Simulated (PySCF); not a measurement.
# SiH (SMILES [SiH]): UBHLYP/def2-TZVPPD

What is the vertical doublet–quartet gap of SiH at UBHLYP/def2-TZVPPD? The job is set up through a Python script.

Program for the calculation: PySCF 2.14.0.

2 further runs of the same task are left out: 2 set aside as unsound or not needed.

**Experimental background.**

Silylidyne, SiH: measured properties of the free radical

All values refer to the gas-phase diatomic molecule and, apart from the plasma measurement, describe its ground state. All are taken from reference works.

Electronic spectroscopy gives the rotational constant of the X ²Π state, B_e = 7.500 cm⁻¹ [5]. For ²⁸SiH this constant corresponds to the compiled bond lengths, which are 1.520 Å [2] and 1.521 Å [3].

For the vibration, molecular spectroscopy gives a harmonic wavenumber ω_e of 2045 cm⁻¹ for ²⁸SiH [4], while another compilation has 2041.8 cm⁻¹ [2]. Both are harmonic constants, so they compare directly with a calculated harmonic frequency and not with an anharmonic fundamental.

Laser-induced fluorescence detects the radical in silane or disilane plasmas, where it is excited from X ²Π to A ²Δ at 413 nm [6]. This corresponds to a photon energy of about 3.0 eV.

The compiled dissociation energy D₀ is 3.06 eV [4]. It is counted from the lowest vibrational level, so a well depth calculated without zero-point energy should be larger by roughly 0.13 eV, which far exceeds the last digit quoted.

Compiled thermochemical data give an enthalpy of formation from the elements of 376.6 ± 8.4 kJ/mol at 298 K [1]. That uncertainty, nearly 0.1 eV, limits how closely the value can test a calculated energy.

Sources

[1] a printed reference work, on enthalpies of formation of free radicals
[2] a printed reference work, on ab initio calculations of small molecule properties
[3] a printed reference work, on bond force constants and lengths of diatomic molecules
[4] a printed reference work, on spectroscopic constants of diatomic molecules
[5] a printed reference work, on spectroscopic constants of diatomic molecules
[6] a printed reference work, on laser-induced fluorescence detection of plasma species

This is context; the session makes no direct comparison.

## (1) Starting point

SiH has 2 atoms, charge 0, and is taken as a doublet. As SMILES, `[SiH]`. Geometry: relaxed at PBE0-D4/def2-TZVP.

Bond lengths: Si1–H2 1.532 Å.

## (2) The energy at UBHLYP/def2-TZVPPD

run.py reads:

```python
from pyscf import gto, dft

molecule = gto.M(
    atom='''
Si     0.000000     0.000000    -0.014324
H      0.000000     0.000000     2.880207
''',
    max_memory=1860,
    charge=0,
    unit='bohr',
    spin=1,
    basis='def2-tzvppd',
    verbose=3,
)

mf = dft.UKS(molecule)
mf.xc = 'bhandhlyp'
mf.conv_tol = 1e-10
mf.grids.level = 5
mf.kernel()
if not mf.converged:
    mf = mf.newton().run(mf.mo_coeff, mf.mo_occ)

etot = mf.e_tot
print('Final energy', etot)
```

Started as:

```sh
$ OMP_NUM_THREADS=1 python run.py
```

What it wrote:

```text
WARN: HOMO -0.110332087344186 >= LUMO -0.110332087344183

converged SCF energy = -289.993130096734  <S^2> = 0.75783765  2S+1 = 2.0078224
Final energy -289.9931300967335
```

Run time: 4.5 s. Hardware: 1 thread of Arm Neoverse V2, shared host; peak memory 0.31 GiB.

## (3) The quartet

geometry.xyz reads:

```xyz
2

Si     0.000000     0.000000    -0.007580
H      0.000000     0.000000     1.524140
```

calc.py reads:

```python
from pyscf import gto, dft

mol = gto.M(
    atom='geometry.xyz',
    spin=3,
    basis='def2-tzvppd',
    verbose=4,
    max_memory=1860,
)

myscf = dft.UKS(mol, xc='bhandhlyp')
myscf.grids.level = 5
myscf.conv_tol = 1e-10
myscf.kernel()
if not myscf.converged:
    myscf = myscf.newton().run(myscf.mo_coeff, myscf.mo_occ)

e_final = myscf.e_tot
print(f'total energy: {e_final:.8f} hartree')
```

Started as:

```sh
$ OMP_NUM_THREADS=1 python calc.py
```

What it wrote:

```text
PySCF version 2.14.0

[INPUT] num. atoms = 2
[INPUT] num. electrons = 15
[INPUT] charge = 0
[INPUT] spin (= nelec alpha-beta = 2S) = 3
[INPUT] symmetry False subgroup None
[INPUT] Mole.unit = angstrom
[INPUT] Symbol           X                Y                Z      unit          X                Y                Z       unit  Magmom
[INPUT]  1 Si     0.000000000000   0.000000000000  -0.007580000000 AA    0.000000000000   0.000000000000  -0.014324124024 Bohr   0.0
[INPUT]  2 H      0.000000000000   0.000000000000   1.524140000000 AA    0.000000000000   0.000000000000   2.880207175495 Bohr   0.0

nuclear repulsion = 4.83670706975165
number of shells = 23
number of NR pGTOs = 88
number of NR cGTOs = 65
basis = def2-tzvppd
ecp = {}

******** <class 'pyscf.dft.uks.UKS'> ********
method = UKS
initial guess = minao
damping factor = 0
level_shift factor = 0
DIIS = <class 'pyscf.scf.diis.CDIIS'>
diis_start_cycle = 1
diis_space = 8
diis_damp = 0
SCF conv_tol = 1e-10
SCF conv_tol_grad = None
SCF max_cycles = 50
direct_scf = True
direct_scf_tol = 1e-13
number electrons alpha = 9  beta = 6
XC library pyscf.dft.libxc version 7.0.0
    S. Lehtola, C. Steigemann, M. J.T. Oliveira, and M. A.L. Marques.,  SoftwareX 7, 1–5 (2018)
XC functionals = bhandhlyp
    Defined through Gaussian implementation.
radial grids:
    Treutler-Ahlrichs [JCP 102, 346 (1995); DOI:10.1063/1.469408] (M4) radial grids

becke partition: Becke, JCP 88, 2547 (1988); DOI:10.1063/1.454033
pruning grids: <function nwchem_prune>
grids dens level: 5
symmetrized grids: False
atomic radii adjust function: <function treutler_atomic_radii_adjust>
small_rho_cutoff = 0
Set gradient conv threshold to 1e-05
tot grids = 67096
init E= -289.80009891349
[... the frontier-level lines of each cycle are left out ...]


cycle= 1 E= -289.907794135818  delta_E= -0.108  |g|= 0.109  |ddm|= 0.854
cycle= 2 E= -289.922309875843  delta_E= -0.0145  |g|= 0.0464  |ddm|= 0.261
cycle= 3 E= -289.923645898977  delta_E= -0.00134  |g|= 0.0136  |ddm|= 0.0683
cycle= 4 E= -289.924066933741  delta_E= -0.000421  |g|= 0.00482  |ddm|= 0.0341
cycle= 5 E= -289.92416127357  delta_E= -9.43e-05  |g|= 0.00218  |ddm|= 0.0162
cycle= 6 E= -289.924177051956  delta_E= -1.58e-05  |g|= 0.000873  |ddm|= 0.00713
cycle= 7 E= -289.924179825417  delta_E= -2.77e-06  |g|= 0.000337  |ddm|= 0.00353
cycle= 8 E= -289.924180158107  delta_E= -3.33e-07  |g|= 7.29e-05  |ddm|= 0.0014
cycle= 9 E= -289.924180169201  delta_E= -1.11e-08  |g|= 1.2e-05  |ddm|= 0.000234
cycle= 10 E= -289.924180169485  delta_E= -2.84e-10  |g|= 2.05e-06  |ddm|= 3.75e-05
cycle= 11 E= -289.92418016949  delta_E= -4.95e-12  |g|= 2.97e-07  |ddm|= 5.56e-06
Extra cycle  E= -289.92418016949  delta_E= -1.14e-13  |g|= 1.27e-07  |ddm|= 4.22e-07
converged SCF energy = -289.92418016949  <S^2> = 3.7530661  2S+1 = 4.0015327
total energy: -289.92418017 hartree
```

It took 4.8 s on 1 thread of Arm Neoverse V2, shared host; peak memory 0.31 GiB.

## (4) What came out

Level: UBHLYP/def2-TZVPPD.

| quantity | value |
| --- | --- |
| doublet: total energy | -289.99313 Eh |
| doublet: dipole moment | 0.09 D |
| doublet: HOMO energy (highest over α and β) | -6.30 eV |
| doublet: LUMO energy (lowest over α and β) | -2.19 eV |
| doublet: ⟨S²⟩ | 0.758 |
| quartet: total energy | -289.92418 Eh |
| quartet: dipole moment | 0.02 D |
| quartet: HOMO energy (highest over α and β) | -6.63 eV |
| quartet: LUMO energy (lowest over α and β) | -4.08 eV |
| quartet: ⟨S²⟩ | 3.753 |
| vertical energy of the quartet above the doublet | 1.876 eV |

**Reading.** At this shape the quartet lies 1.88 eV (43 kcal/mol) above the doublet.
